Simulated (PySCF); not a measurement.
**BF3 (boron trifluoride): a chain of runs**

We compute a series of 20 runs (PBE0-D4/def2-TZVP, MP2/def2-TZVPP, RI-MP2/def2-QZVPP, PBE-D4/def2-TZVPP, r2SCAN-D4/def2-TZVPP, B3LYP-D4/def2-TZVPP, PBE0-D4/def2-TZVPP, wB97M-V/def2-TZVPP, and more) of BF3. Input form: a Python script.

Program for the calculation: PySCF 2.14.0.

**Experimental background.**

Boron trifluoride is a planar molecule of $D_{3h}$ symmetry. A compiled B–F distance, obtained from electron diffraction and infrared data, is $1.313$ Å [8].

Compiled vibrational fundamentals for the isotopologue $^{10}$BF$_3$ are $888\ \mathrm{cm^{-1}}$ for $\nu_1$ ($A_1'$), $718\ \mathrm{cm^{-1}}$ for $\nu_2$ ($A_2''$), $1505\ \mathrm{cm^{-1}}$ for $\nu_3$ ($E'$) and $482\ \mathrm{cm^{-1}}$ for $\nu_4$ ($E'$) [6]. In absolute terms the boron mass matters most for $\nu_3$, which lies some $50\ \mathrm{cm^{-1}}$ lower in the more abundant $^{11}$BF$_3$, whereas $\nu_1$ leaves the boron atom at rest and is almost unaffected. Compared with a static calculation, vibrational averaging lengthens the bond by a few thousandths of an ångström, and anharmonicity places the fundamentals about 1–2 % below the harmonic wavenumbers.

The compiled enthalpy of formation of the gas from the elements is $-271.082\ \mathrm{kcal\,mol^{-1}}$ at 0 K [1] and $-1135.95 \pm 0.8\ \mathrm{kJ\,mol^{-1}}$ at 298.15 K [2]. The standard molar entropy of the gas at 298.15 K is given as $254.12\ \mathrm{J\,mol^{-1}\,K^{-1}}$ [5].

Compiled ionisation energies from ultraviolet photoelectron spectroscopy cover four bands. The first, assigned to $1a_2'$, has an adiabatic energy of $15.57 \pm 0.02$ eV and a vertical energy of $15.95 \pm 0.02$ eV [4]. In the same order, the values are $16.30 \pm 0.01$ and $16.67 \pm 0.01$ eV for $1e''$, $16.92 \pm 0.01$ and $17.14 \pm 0.01$ eV for $3e'$, and $18.98 \pm 0.01$ and $19.13 \pm 0.02$ eV for $1a_2''$ [4]. The assignment of the first three bands is disputed: another study gives them to $3e'$, $1a_2'$ and $1e''$, in that order [4]. The gap between adiabatic and vertical energies narrows from $0.38$ eV in the first band to $0.15$ eV in the last.

Vacuum-ultraviolet absorption was measured with synchrotron radiation on gas enriched in $^{10}$B, at pressures up to 101 kPa; the uncertainty of $\pm 0.25$ nm on each peak reflects the spectrometer resolution [3]. The absorption in this range is very weak. Peaks occur at $137.88$, $139.41$ and $140.76$ nm in one band, and at $154.56$, $157.37$ and $159.95$ nm in a second [3]. A third band has peaks at $193.97$, $195.59$, $197.04$, $198.62$, $200.16$, $201.70$ and $203.37$ nm, tentatively read as a vibrational series of a transition that changes the molecular symmetry [3]. Neighbouring peaks in this band are about $0.05$ eV apart; if the reading is right, they mark vibronic levels, and no single one gives the vertical excitation energy. At shorter wavelengths, earlier work quoted in the same paper found its longest-wavelength distinctive feature at 95 nm, with a peak cross section of 45 Mb [3].

The compiled average dipole polarizability of the ground state is $3.31 \times 10^{-24}\ \mathrm{cm^3}$ [7]. This is well above the usual electronic polarizability, about $2.4 \times 10^{-24}\ \mathrm{cm^3}$, and is unsuited to comparison with a purely electronic result.

Compiled nuclear magnetic resonance data give a $^{19}$F shift of $-131$ ppm relative to CFCl$_3$, a $^{11}$B shift of $10$ ppm relative to Et$_2$O·BF$_3$, and a one-bond $^{11}$B–$^{19}$F coupling of $15$ Hz [9].

Sources

[1] a printed reference work, on thermochemical data of barium, beryllium, bismuth, boron compounds
[2] a printed reference work, on standard thermochemical values of elements and compounds
[3] "High-resolution, vacuum-ultraviolet absorption spectrum of boron trifluoride" (2014, arXiv:1410.4737)
[4] a printed reference work, on ultraviolet photoelectron ionization energies of small molecules
[5] a printed reference work, on thermodynamic functions of common elements and compounds
[6] a printed reference work, on vibrational frequencies of planar XY3 molecules and ions
[7] a printed reference work, on average electric dipole polarizabilities of molecules
[8] a printed reference work, on gas-phase structures of small inorganic molecules
[9] a printed reference work, on NMR chemical shifts and coupling constants of heteronuclei

The runs below aren't set against these values.

## (1) The structure to begin with

BF3: 4 atoms, total charge 0, spin state singlet. SMILES: `FB(F)F`. All atoms were displaced at random from a relaxed shape. The run starts from this shape.

Bond lengths: F1–B2 1.309 Å, B2–F3 1.326 Å, B2–F4 1.241 Å. Angles: F1–B2–F3 116.4°, F1–B2–F4 123.1°, F3–B2–F4 120.2°.

## (2) A structure relaxation at PBE0-D4/def2-TZVP (density fitting with def2-universal-jkfit) (run 1)

Contents of mol.xyz:

```xyz
4

F      0.518882     0.202342     1.154396
B     -0.030934     0.049610    -0.023392
F     -0.236434    -1.199212    -0.420547
F     -0.249424     0.995363    -0.796767
```

Contents of run.py:

```python
from pyscf import gto, dft
from pyscf.geomopt.geometric_solver import kernel as optimise

mol = gto.Mole()
mol.atom = 'mol.xyz'
mol.verbose = 3
mol.spin = 0
mol.charge = 0
mol.max_memory = 1860
mol.basis = 'def2-tzvp'
mol.build()

mf = dft.RKS(mol)
mf.xc = 'pbe0'
mf = mf.density_fit(auxbasis='def2-universal-jkfit')
mf.disp = 'd4'
mf.conv_tol = 1e-09
mf.max_cycle = 100
mf.grids.level = 4
converged, mol_eq = optimise(mf, maxsteps=100)
print('converged:', converged)
print(mol_eq.tostring())

mf.reset(mol_eq)
mol = mol_eq
mf.kernel()
energy = mf.e_tot
print(f'total energy: {energy:.8f} hartree')
```

Command:

```sh
$ OMP_NUM_THREADS=1 python run.py
```

Log:

```text
maxiter                   100
[... 21 lines left out ...]
> Convergence Criteria:
[... 16 lines left out ...]
WARN: Mole.unit (angstrom) is changed to Bohr
[... 10 lines left out ...]
Step    0 : Gradient = 5.647e-02/8.263e-02 (rms/max) Energy = -324.3852481600
[... 28 lines left out ...]
converged SCF energy = -324.386707424612
[... 37 lines left out ...]
converged SCF energy = -324.390765697184
[... 37 lines left out ...]
converged SCF energy = -324.390910126095
[... 29 lines left out ...]
Converged! =D
[... 1 line left out ...]
converged: True
F           0.51396075        0.21818953        1.16679887
B           0.00081904        0.01157159       -0.02199891
F          -0.25035296       -1.21076056       -0.42431134
F          -0.26103368        1.02755653       -0.80829881
converged SCF energy = -324.390910217032
total energy: -324.39091022 hartree
```

It took 1.7 min on 1 thread of Arm Neoverse V1, shared host; peak memory 1.1 GiB.

Step by step:

```csv
step,energy from the first frame kept (eV),largest force (eV/Å)
0,0.0000,4.2491
1,0.1387,3.2537
2,-0.0397,1.7178
3,-0.1369,0.7392
4,-0.1501,0.2657
5,-0.1538,0.0651
6,-0.1541,0.0122
7,-0.1541,0.0043
```

After the run. Bond lengths: F1–B2 1.311 Å, B2–F3 1.311 Å, B2–F4 1.311 Å. Angles: F1–B2–F3 120.0°, F1–B2–F4 120.0°, F3–B2–F4 120.0°.

## (3) Vibrational wavenumbers at PBE0-D4/def2-TZVP (density fitting with def2-universal-jkfit) (run 2)

Contents of mol.xyz:

```xyz
4
BF3
F      0.513118     0.206461     1.188781
B     -0.000005     0.000000     0.000002
F     -0.251192    -1.222349    -0.402344
F     -0.261923     1.015888    -0.786437
```

Contents of calc.py:

```python
from pyscf import gto, dft, symm
from pyscf.hessian import thermo

molecule = gto.M(
    atom='mol.xyz',
    max_memory=1860,
    basis='def2-tzvp',
    verbose=3,
)

calc0 = dft.RKS(molecule)
calc0.xc = 'pbe0'
calc0 = calc0.density_fit(auxbasis='def2-universal-jkfit')
calc0.conv_tol = 1e-09
calc0.max_cycle = 100
calc0.grids.level = 4
calc0.disp = 'd4'
calc0.kernel()

e_tot = calc0.e_tot
print(f'total energy: {e_tot:.8f} hartree')
hess = calc0.Hessian().kernel()
modes = thermo.harmonic_analysis(molecule, hess)
thermo.dump_normal_mode(molecule, modes)
symm.geom.TOLERANCE = 1e-3  # for the symmetry number
th = thermo.thermo(calc0, modes['freq_au'], 298.15, 101325)
thermo.dump_thermo(molecule, th)
```

Command:

```sh
$ OMP_NUM_THREADS=1 python calc.py
```

Log:

```text
converged SCF energy = -324.390910227936
total energy: -324.39091023 hartree

WARN: DFTD4 does not support analytical Hessian, using finite difference.

WARN: Mole.unit (angstrom) is changed to Bohr

Mode                                 0                   1                   2
Irrep
Freq [cm^-1]                      474.9657            475.4326            690.4132
Reduced mass [au]                  17.8402             17.8395             11.6076
Force const [Dyne/A]                2.3712              2.3758              3.2600
Char temp [K]                     683.3699            684.0417            993.3509
Normal mode                   x     y     z       x     y     z       x     y     z
       0   F                -0.04 -0.07 -0.08    0.02 -0.12  0.06    0.05 -0.00 -0.02
       1   B                -0.03  0.02 -0.08    0.01  0.09  0.02   -0.26  0.02  0.11
       2   F                 0.05 -0.06  0.12    0.03  0.09  0.05    0.05 -0.00 -0.02
       3   F                 0.01  0.12  0.01   -0.05 -0.02 -0.12    0.05 -0.00 -0.02
Mode                                 3                   4                   5
Irrep
Freq [cm^-1]                      896.4450           1486.9088           1487.4686
Reduced mass [au]                  18.9984             12.0870             12.0874
Force const [Dyne/A]                8.9953             15.7448             15.7571
Char temp [K]                    1289.7848           2139.3307           2140.1362
Normal mode                   x     y     z       x     y     z       x     y     z
       0   F                -0.05 -0.02 -0.12   -0.03 -0.01 -0.08    0.02  0.01  0.04
       1   B                 0.00  0.00  0.00    0.09 -0.08  0.23   -0.05 -0.25 -0.07
       2   F                 0.03  0.12  0.04   -0.00 -0.00 -0.01    0.02  0.09  0.03
       3   F                 0.03 -0.10  0.08   -0.02  0.06 -0.05   -0.01  0.04 -0.03
temperature 298.1500 [K]
pressure 101325.00 [Pa]
Rotational constants [GHz] 10.31582 10.31582 5.15791
Symmetry number 6
Zero-point energy (ZPE) 0.01256 [Eh]   32966.892 [J/mol]
                           tot       elec      trans        rot        vib
Entropy [J/mol/K]       254.452      0.000    161.334     85.041      8.077
Cv [J/mol/K]             42.179      0.000     12.472     12.472     17.236
Cp [J/mol/K]             50.494      0.000     20.786     12.472     17.236
Internal energy [J/mol]                      3718.434   3718.434  34720.393
Internal energy [Eh]   -324.37485  -324.39091
Enthalpy [J/mol]                             6197.391   3718.434  34720.393
Enthalpy [Eh]          -324.37391
Gibbs free energy [J/mol]                  -41904.471 -21636.636  32312.323
Gibbs free energy [Eh] -324.40280
```

Wall time 2.8 min (1 thread of Arm Neoverse V1, shared host); peak memory 1.6 GiB.

Runs 3 to 7 aren't shown in full; the table further down has their settings and results.

## (4) The energy at PBE0-D4/def2-TZVPP (run 8)

Contents of job.py:

```python
# FB(F)F
from pyscf import gto, dft

molecule = gto.M(
    atom='''
F    0.513961   0.218190   1.166799
B    0.000819   0.011572  -0.021999
F   -0.250353  -1.210761  -0.424311
F   -0.261034   1.027557  -0.808299
''',
    max_memory=1860,
    basis='def2-tzvpp',
    charge=0,
    spin=0,
    verbose=3,
)

calc0 = dft.RKS(molecule, xc='pbe0')
calc0.conv_tol = 1e-10
calc0.disp = 'd4'
calc0.grids.level = 5
calc0.kernel()
if not calc0.converged:
    calc0 = calc0.newton().run(calc0.mo_coeff, calc0.mo_occ)

energy = calc0.e_tot
print('E(%s) = %.9f' % ('PBE0', energy))
```

Command:

```sh
$ OMP_NUM_THREADS=1 python job.py
```

Log:

```text
converged SCF energy = -324.390886884764
E(PBE0) = -324.390886885
```

Wall time 17 s (1 thread of Arm Neoverse V1, shared host); peak memory 0.69 GiB.

Runs 9 to 19 aren't shown in full; the table further down has their settings and results.

## (5) The doublet cation: the energy at UB3LYP/6-31G(d) (spherical functions) (run 20)

Contents of calc.py:

```python
from pyscf import gto, dft

mol = gto.Mole()
mol.atom = [
    ('F', (0.513961, 0.218190, 1.166799)),
    ('B', (0.000819, 0.011572, -0.021999)),
    ('F', (-0.250353, -1.210761, -0.424311)),
    ('F', (-0.261034, 1.027557, -0.808299)),
]
mol.verbose = 3
mol.charge = 1
mol.max_memory = 1860
mol.spin = 1
mol.basis = '6-31g*'
mol.build()

calc0 = dft.UKS(mol, xc='b3lyp')
calc0.grids.level = 5
calc0.conv_tol = 1e-10
calc0.kernel()
if not calc0.converged:
    calc0 = calc0.newton().run(calc0.mo_coeff, calc0.mo_occ)

energy = calc0.e_tot
print('Final energy', energy)
```

Command:

```sh
$ OMP_NUM_THREADS=1 python calc.py
```

Log:

```text
WARN: HOMO -0.50410747678155 >= LUMO -0.504107476781551

converged SCF energy = -324.005392034153  <S^2> = 0.75473945  2S+1 = 2.0047338
Final energy -324.0053920341528
```

Wall time 11 s (1 thread of Arm Neoverse V1, shared host); peak memory 0.31 GiB.

## (6) All runs side by side

```csv
run,level,task,optimizer,partner,energy (Eh),dipole moment (D) of the reference,HOMO energy (eV),LUMO energy (eV),wall time
1,PBE0-D4/def2-TZVP (density fitting with def2-universal-jkfit),optimise,geomeTRIC,base,-324.390910,0.00,-12.22,0.46,1.7 min
2,PBE0-D4/def2-TZVP (density fitting with def2-universal-jkfit),frequencies,–,base,-324.390910,0.00,-12.22,0.46,2.8 min
3,MP2/def2-TZVPP,energy,–,base,-324.177385,0.00,-18.04,2.75,4.8 s
4,RI-MP2/def2-QZVPP (density fitting with def2-universal-jkfit),energy,–,base,-324.274565,0.00,-18.05,2.87,3.3 s
5,PBE-D4/def2-TZVPP,energy,–,base,-324.386302,0.00,-9.99,-0.34,16 s
6,r2SCAN-D4/def2-TZVPP,energy,–,base,-324.573008,0.00,-10.54,0.27,36 s
7,B3LYP-D4/def2-TZVPP,energy,–,base,-324.716522,0.00,-11.89,0.05,17 s
8,PBE0-D4/def2-TZVPP,energy,–,base,-324.390887,0.00,-12.22,0.46,17 s
9,wB97M-V/def2-TZVPP,energy,–,base,-324.634418,0.00,-14.75,1.65,66 s
10,B2PLYP/def2-TZVPP,energy,–,base,-324.535648,0.00,-14.44,1.18,18 s
11,SVWN5/def2-TZVPP,energy,–,base,-322.549681,0.00,-10.26,-0.74,11 s
12,M06-2X/def2-TZVPP,energy,–,base,-324.607577,0.00,-14.50,0.83,37 s
13,B3LYP/6-31G* (spherical functions),energy,–,base,-324.548992,0.00,-11.25,1.09,6.3 s
14,HF/STO-3G,energy,–,base,-318.661916,0.00,-13.03,9.29,0.72 s
15,UMP2/def2-TZVPP,energy,–,cation,-323.590489,–,-23.62,-14.95,9.9 s
16,UPBE-D4/def2-TZVPP,energy,–,cation,-323.856105,–,-19.91,-18.89,35 s
17,UB3LYP-D4/def2-TZVPP,energy,–,cation,-324.157224,–,-21.17,-18.55,36 s
18,UPBE0-D4/def2-TZVPP,energy,–,cation,-323.830158,–,-21.30,-18.31,36 s
19,U-wB97M-V/def2-TZVPP,energy,–,cation,-324.064335,–,-23.63,-16.30,2 min
20,UB3LYP/6-31G* (spherical functions),energy,–,cation,-324.005392,–,-20.98,-18.34,11 s
```

## (7) What came out

```
                                                               quantity          value
                                   doublet cation, run 20: total energy  -324.00539 Eh
             doublet cation, run 20: HOMO energy (highest over α and β)      -20.98 eV
              doublet cation, run 20: LUMO energy (lowest over α and β)      -18.34 eV
                                           doublet cation, run 20: ⟨S²⟩          0.755
     vertical ionisation energy (to the doublet cation), MP2/def2-TZVPP      15.970 eV
  vertical ionisation energy (to the doublet cation), PBE-D4/def2-TZVPP      14.427 eV
vertical ionisation energy (to the doublet cation), B3LYP-D4/def2-TZVPP      15.219 eV
 vertical ionisation energy (to the doublet cation), PBE0-D4/def2-TZVPP      15.258 eV
 vertical ionisation energy (to the doublet cation), wB97M-V/def2-TZVPP      15.513 eV
       vertical ionisation energy (to the doublet cation), B3LYP/6-31G*      14.792 eV
```

**Reading.** At MP2/def2-TZVPP: the vertical ionisation energy comes to 15.97 eV (368 kcal/mol). At PBE-D4/def2-TZVPP: the vertical ionisation energy comes to 14.43 eV (1392 kJ/mol). −ε(HOMO) before ionisation, 9.99 eV, is 4.44 eV below this ionisation energy. At B3LYP-D4/def2-TZVPP: removing an electron at fixed nuclei costs 15.22 eV (351 kcal/mol). −ε(HOMO) before ionisation, 11.89 eV, is 3.32 eV below this ionisation energy. At PBE0-D4/def2-TZVPP: the vertical ionisation energy comes to 15.26 eV (352 kcal/mol). Totals of different functionals can't be ranked against each other. In run 14 the basis is minimal, so the values are rough. All runs together took 13 min, the longest 2.8 min.
